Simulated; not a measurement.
# BN, B71N72 defect cell: relaxing cell and atoms, relaxing the atoms and single point, part 3 of 4

Aim: for BN, B71N72 defect cell, 5 runs in a chain (relaxing cell and atoms, relaxing the atoms and single point).

DFT PBE+D3(BJ), scalar-relativistic, plane waves, PAW, and further levels as typed in the inputs. The steps go on from the part before.

## Step 4: Relaxing the atoms

The COD entry's cell or inner coordinates are ideal or old and differ from later refinements, so a difference from it is no clean test against experiment.

It takes the final geometry of step 3.

input.yaml reads:

```yaml
crystal:
  lattice:
    - [15.0385396077, 0.0, 0.0]
    - [-7.5192698038, 13.0237573361, 0.0]
    - [0.0, 0.0, 6.6156368526]
  atoms:
    - { symbol: B, position: [0.0552692624, 0.2763380803, 0.25] }
    - { symbol: B, position: [0.0556490422, 0.4443381209, 0.25] }
    - { symbol: B, position: [0.0556541744, 0.6111604205, 0.25] }
    - { symbol: B, position: [0.0556490422, 0.777977588, 0.25] }
    - { symbol: B, position: [0.0552692624, 0.9455978488, 0.25] }
    - { symbol: B, position: [0.2210658733, 0.1113941998, 0.25] }
    - { symbol: B, position: [0.2210658733, 0.2763383402, 0.25] }
    - { symbol: B, position: [0.2220997954, 0.4442026167, 0.25] }
    - { symbol: B, position: [0.2222858789, 0.6111081212, 0.25] }
    - { symbol: B, position: [0.2222858789, 0.7778444243, 0.25] }
    - { symbol: B, position: [0.2220997954, 0.9445638453, 0.25] }
    - { symbol: B, position: [0.3886859033, 0.1110145646, 0.25] }
    - { symbol: B, position: [0.3886401322, 0.2776533994, 0.25] }
    - { symbol: B, position: [0.3886859033, 0.4443380054, 0.25] }
    - { symbol: B, position: [0.3888190201, 0.6111080263, 0.25] }
    - { symbol: B, position: [0.3888866658, 0.7777766662, 0.25] }
    - { symbol: B, position: [0.3888190201, 0.9443776604, 0.25] }
    - { symbol: B, position: [0.5555028434, 0.1110094762, 0.25] }
    - { symbol: B, position: [0.5554417969, 0.277681431, 0.25] }
    - { symbol: B, position: [0.5554417969, 0.4444270326, 0.25] }
    - { symbol: B, position: [0.5555028434, 0.6111600338, 0.25] }
    - { symbol: B, position: [0.5555550437, 0.7778441561, 0.25] }
    - { symbol: B, position: [0.5555550437, 0.9443775543, 0.25] }
    - { symbol: B, position: [0.7223246231, 0.1110145682, 0.25] }
    - { symbol: B, position: [0.7222363477, 0.2776814889, 0.25] }
    - { symbol: B, position: [0.7222201508, 0.4444434088, 0.25] }
    - { symbol: B, position: [0.7222363477, 0.6112215255, 0.25] }
    - { symbol: B, position: [0.7223246231, 0.7779767215, 0.25] }
    - { symbol: B, position: [0.7224601326, 0.9445633996, 0.25] }
    - { symbol: B, position: [0.8903234539, 0.1113949606, 0.25] }
    - { symbol: B, position: [0.8890099832, 0.2776536875, 0.25] }
    - { symbol: B, position: [0.8889821649, 0.4444272031, 0.25] }
    - { symbol: B, position: [0.8889821649, 0.6112216285, 0.25] }
    - { symbol: B, position: [0.8890099832, 0.7780229624, 0.25] }
    - { symbol: B, position: [0.8903234539, 0.9455951599, 0.25] }
    - { symbol: B, position: [0.1108783996, 0.0557916868, 0.75] }
    - { symbol: B, position: [0.1108783996, 0.2217533795, 0.75] }
    - { symbol: B, position: [0.1109342921, 0.3884758186, 0.75] }
    - { symbol: B, position: [0.1110000073, 0.5553931582, 0.75] }
    - { symbol: B, position: [0.1110000073, 0.7222735158, 0.75] }
    - { symbol: B, position: [0.1109342921, 0.8891251402, 0.75] }
    - { symbol: B, position: [0.2775449763, 0.0557358273, 0.75] }
    - { symbol: B, position: [0.2775123372, 0.2220895019, 0.75] }
    - { symbol: B, position: [0.2775449763, 0.3884758156, 0.75] }
    - { symbol: B, position: [0.2776441988, 0.5552849094, 0.75] }
    - { symbol: B, position: [0.2777015215, 0.7221840941, 0.75] }
    - { symbol: B, position: [0.2776441988, 0.8890259561, 0.75] }
    - { symbol: B, position: [0.4443966169, 0.0556701316, 0.75] }
    - { symbol: B, position: [0.4443534275, 0.2222603225, 0.75] }
    - { symbol: B, position: [0.4443534275, 0.3887597717, 0.75] }
    - { symbol: B, position: [0.4443966169, 0.555393152, 0.75] }
    - { symbol: B, position: [0.4444860678, 0.7221840932, 0.75] }
    - { symbol: B, position: [0.4444860678, 0.8889686413, 0.75] }
    - { symbol: B, position: [0.6112769836, 0.0556701448, 0.75] }
    - { symbol: B, position: [0.6111429513, 0.2222824657, 0.75] }
    - { symbol: B, position: [0.611103151, 0.3888849088, 0.75] }
    - { symbol: B, position: [0.6111429513, 0.5555271523, 0.75] }
    - { symbol: B, position: [0.6112769836, 0.7222735055, 0.75] }
    - { symbol: B, position: [0.6113852659, 0.8890259663, 0.75] }
    - { symbol: B, position: [0.7781943347, 0.0557358548, 0.75] }
    - { symbol: B, position: [0.7779103524, 0.2222603445, 0.75] }
    - { symbol: B, position: [0.7777852126, 0.3888849216, 0.75] }
    - { symbol: B, position: [0.7777852126, 0.5555669576, 0.75] }
    - { symbol: B, position: [0.7779103524, 0.7223166746, 0.75] }
    - { symbol: B, position: [0.7781943347, 0.8891251466, 0.75] }
    - { symbol: B, position: [0.9449167236, 0.0557916951, 0.75] }
    - { symbol: B, position: [0.9445806137, 0.2220895185, 0.75] }
    - { symbol: B, position: [0.9444098026, 0.3887597925, 0.75] }
    - { symbol: B, position: [0.9443876682, 0.5555271674, 0.75] }
    - { symbol: B, position: [0.9444098026, 0.7223166768, 0.75] }
    - { symbol: B, position: [0.9445806137, 0.8891577618, 0.75] }
    - { symbol: "N", position: [0.0555578129, 0.1111122398, 0.75] }
    - { symbol: "N", position: [0.0554781181, 0.2777883997, 0.75] }
    - { symbol: "N", position: [0.0554925018, 0.4444358073, 0.75] }
    - { symbol: "N", position: [0.0555083548, 0.6110875107, 0.75] }
    - { symbol: "N", position: [0.0554925018, 0.7777233612, 0.75] }
    - { symbol: "N", position: [0.0554781181, 0.9443563851, 0.75] }
    - { symbol: "N", position: [0.2223136857, 0.1111919603, 0.75] }
    - { symbol: "N", position: [0.2223136857, 0.277788392, 0.75] }
    - { symbol: "N", position: [0.2222034089, 0.4444033776, 0.75] }
    - { symbol: "N", position: [0.2221936731, 0.6110851019, 0.75] }
    - { symbol: "N", position: [0.2221936731, 0.7777752379, 0.75] }
    - { symbol: "N", position: [0.2222034089, 0.9444666979, 0.75] }
    - { symbol: "N", position: [0.3889467396, 0.1111776047, 0.75] }
    - { symbol: "N", position: [0.389028515, 0.2778475908, 0.75] }
    - { symbol: "N", position: [0.3889467396, 0.4444358015, 0.75] }
    - { symbol: "N", position: [0.3888948985, 0.6110851031, 0.75] }
    - { symbol: "N", position: [0.3888912096, 0.7777789381, 0.75] }
    - { symbol: "N", position: [0.3888948985, 0.9444764621, 0.75] }
    - { symbol: "N", position: [0.5555826079, 0.1111617683, 0.75] }
    - { symbol: "N", position: [0.5556285403, 0.2778319773, 0.75] }
    - { symbol: "N", position: [0.5556285403, 0.4444632297, 0.75] }
    - { symbol: "N", position: [0.5555826079, 0.6110875064, 0.75] }
    - { symbol: "N", position: [0.5555850521, 0.777775251, 0.75] }
    - { symbol: "N", position: [0.5555850521, 0.9444764678, 0.75] }
    - { symbol: "N", position: [0.7222343259, 0.111177626, 0.75] }
    - { symbol: "N", position: [0.7222068717, 0.2778319855, 0.75] }
    - { symbol: "N", position: [0.7222245126, 0.4444455896, 0.75] }
    - { symbol: "N", position: [0.7222068717, 0.6110415529, 0.75] }
    - { symbol: "N", position: [0.7222343259, 0.7777233666, 0.75] }
    - { symbol: "N", position: [0.7222667859, 0.9444667263, 0.75] }
    - { symbol: "N", position: [0.888881721, 0.1111920087, 0.75] }
    - { symbol: "N", position: [0.8888225149, 0.2778476108, 0.75] }
    - { symbol: "N", position: [0.8888381323, 0.4444632403, 0.75] }
    - { symbol: "N", position: [0.8888381323, 0.6110415587, 0.75] }
    - { symbol: "N", position: [0.8888225149, 0.7776415707, 0.75] }
    - { symbol: "N", position: [0.888881721, 0.944356379, 0.75] }
    - { symbol: "N", position: [0.1139510592, 0.0527127715, 0.25], spin: 0.666667 }
    - { symbol: "N", position: [0.1139510592, 0.2279049543, 0.25], spin: 0.666667 }
    - { symbol: "N", position: [0.1112621362, 0.3895449236, 0.25] }
    - { symbol: "N", position: [0.1112273938, 0.5557572874, 0.25] }
    - { symbol: "N", position: [0.1112273938, 0.722136773, 0.25] }
    - { symbol: "N", position: [0.1112621362, 0.8883838792, 0.25] }
    - { symbol: "N", position: [0.2782797819, 0.0554014167, 0.25] }
    - { symbol: "N", position: [0.2787635324, 0.2227150995, 0.25] }
    - { symbol: "N", position: [0.2782797819, 0.3895450319, 0.25] }
    - { symbol: "N", position: [0.2779123678, 0.5558279035, 0.25] }
    - { symbol: "N", position: [0.2778572017, 0.7222619342, 0.25] }
    - { symbol: "N", position: [0.2779123678, 0.888751131, 0.25] }
    - { symbol: "N", position: [0.444526623, 0.0554361739, 0.25] }
    - { symbol: "N", position: [0.444738138, 0.2222766508, 0.25] }
    - { symbol: "N", position: [0.444738138, 0.3891281539, 0.25] }
    - { symbol: "N", position: [0.444526623, 0.5557571157, 0.25] }
    - { symbol: "N", position: [0.4444013531, 0.7222618267, 0.25] }
    - { symbol: "N", position: [0.4444013531, 0.888806193, 0.25] }
    - { symbol: "N", position: [0.6109057021, 0.0554360952, 0.25] }
    - { symbol: "N", position: [0.611093067, 0.2221894498, 0.25] }
    - { symbol: "N", position: [0.611171443, 0.3889190548, 0.25] }
    - { symbol: "N", position: [0.611093067, 0.5555702839, 0.25] }
    - { symbol: "N", position: [0.6109057021, 0.7221362735, 0.25] }
    - { symbol: "N", position: [0.6108350719, 0.8887508693, 0.25] }
    - { symbol: "N", position: [0.777117238, 0.0554010989, 0.25] }
    - { symbol: "N", position: [0.7775351956, 0.2222766861, 0.25] }
    - { symbol: "N", position: [0.7777445428, 0.3889191088, 0.25] }
    - { symbol: "N", position: [0.7777445428, 0.5554921007, 0.25] }
    - { symbol: "N", position: [0.7775351956, 0.7219251762, 0.25] }
    - { symbol: "N", position: [0.777117238, 0.8883828057, 0.25] }
    - { symbol: "N", position: [0.9387541078, 0.0527103872, 0.25], spin: 0.666666 }
    - { symbol: "N", position: [0.9439482825, 0.2227153181, 0.25] }
    - { symbol: "N", position: [0.9443869357, 0.389128316, 0.25] }
    - { symbol: "N", position: [0.9444742175, 0.5555704421, 0.25] }
    - { symbol: "N", position: [0.9443869357, 0.7219252863, 0.25] }
    - { symbol: "N", position: [0.9439482825, 0.887899631, 0.25] }
magnetization:
  spin_polarized: true
total_charge: -1
scf:
  occupations:
    method: explicit
    values: { up: [[1, 1, 1]], down: [[0, 0.5, 0.5]] }
  n_extra_bands: 6
output:
  forces: true
  stress: false
  eigenvalues: true
kpoints:
  mp_grid: { grid: [1, 1, 1] }
hamiltonian:
  xc: pbe
  dispersion: d3bj
relax:
  f_tol: 0.01
  max_steps: 60
```

Command:

```console
$ dft run input.yaml --threads 8 --pin off --max-ram 20480MiB --backend cpu --events-out ev --progress --plain --runs-dir out
```

The log of the run (excerpt; [...] marks lines left out):

```text
Warning: RAYON_NUM_THREADS=8 ignored (pool sized by the plan → 8); use --threads N
scf.n_extra_bands = 6 over 288 filled bands (N_el = 574.0): the run solves 294 bands
[...]
Pseudopotentials: kind: paw
Pseudopotential: B, paw, valence charge 3, recommended cutoff 420 eV (normal), B.paw
Pseudopotential: N, paw, valence charge 5, recommended cutoff 420 eV (normal), N.paw
Functional definition: PBE
[...]
Crystal: 143 atoms, lattice volume = 1295.727 Å³
[...]
    - { symbol: N, position: [0.9379721083405765, 0.05231938750362178, 0.24999999999999997] }
    - { symbol: N, position: [0.9442783384630884, 0.22238927440020687, 0.24999999999999997] }
    - { symbol: N, position: [0.9443985711809082, 0.3891139615040871, 0.24999999999999997] }
    - { symbol: N, position: [0.9444141304654825, 0.5555403985660746, 0.24999999999999997] }
    - { symbol: N, position: [0.9443985711809082, 0.7219512763434879, 0.24999999999999997] }
    - { symbol: N, position: [0.9442783384630884, 0.8885557307295482, 0.24999999999999997] }
```

Run time: 66 s. Hardware: 8 threads of Arm Neoverse V2, shared host; peak memory 2.7 GiB.

Relaxation path:

```csv
step,E - E(step 1) (eV/cell),largest force component (eV/Å)
1,0.0000,0.8080
2,-0.0537,0.3711
3,-0.0627,0.1257
4,-0.0656,0.0144
5,-0.0657,0.0029
```

Step 1 is the start.

## Step 5: Single point: HSE06

It takes the final geometry of step 3.

input.yaml, as its differences from that of step 4:

```diff
@@ -153,5 +153,3 @@
 scf:
-  occupations:
-    method: explicit
-    values: { up: [[1, 1, 1]], down: [[0, 0.5, 0.5]] }
+  occupations: { method: explicit, values: { up: [[1, 1, 1]], down: [[1, 0, 0]] } }
   n_extra_bands: 6
@@ -164,6 +162,2 @@
 hamiltonian:
-  xc: pbe
-  dispersion: d3bj
-relax:
-  f_tol: 0.01
-  max_steps: 60
+  xc: hse06
```

Command:

```console
$ dft run input.yaml --threads 8 --pin off --max-ram 20480MiB --backend cpu --events-out ev --progress --plain --runs-dir out
```

The log of the run (excerpt; [...] marks lines left out):

```text
Warning: RAYON_NUM_THREADS=8 ignored (pool sized by the plan → 8); use --threads N
scf.n_extra_bands = 6 over 288 filled bands (N_el = 574.0): the run solves 294 bands
[...]
Pseudopotentials: kind: paw
Pseudopotential: B, paw, valence charge 3, recommended cutoff 420 eV (normal), B.paw
Pseudopotential: N, paw, valence charge 5, recommended cutoff 420 eV (normal), N.paw
Functional definition: HSE06
[...]
Fermi energy:    4.371219 eV
[...]
--- Forces (eV/Å), atoms counted from 1 ---
  atom   1  B     -0.04982216     0.07878124    -0.00000000
  atom   2  B      0.04273617     0.00236214     0.00000000
  atom   3  B      0.01890060     0.01091227     0.00000000
  atom   4  B      0.02341376     0.03582954     0.00000000
  atom   5  B      0.04331547    -0.08253788     0.00000000
  atom   6  B      0.09310149     0.00379926     0.00000000
  atom   7  B      0.04984100     0.07872862     0.00000000
  atom   8  B     -0.00004459    -0.01051063    -0.00000000
[...]
--- Band table (eV) ---
[...]
```

Wall time 4 min (8 threads of Arm Neoverse V2, shared host); peak memory 4.7 GiB.

(Part 3 of 4 ends here.)
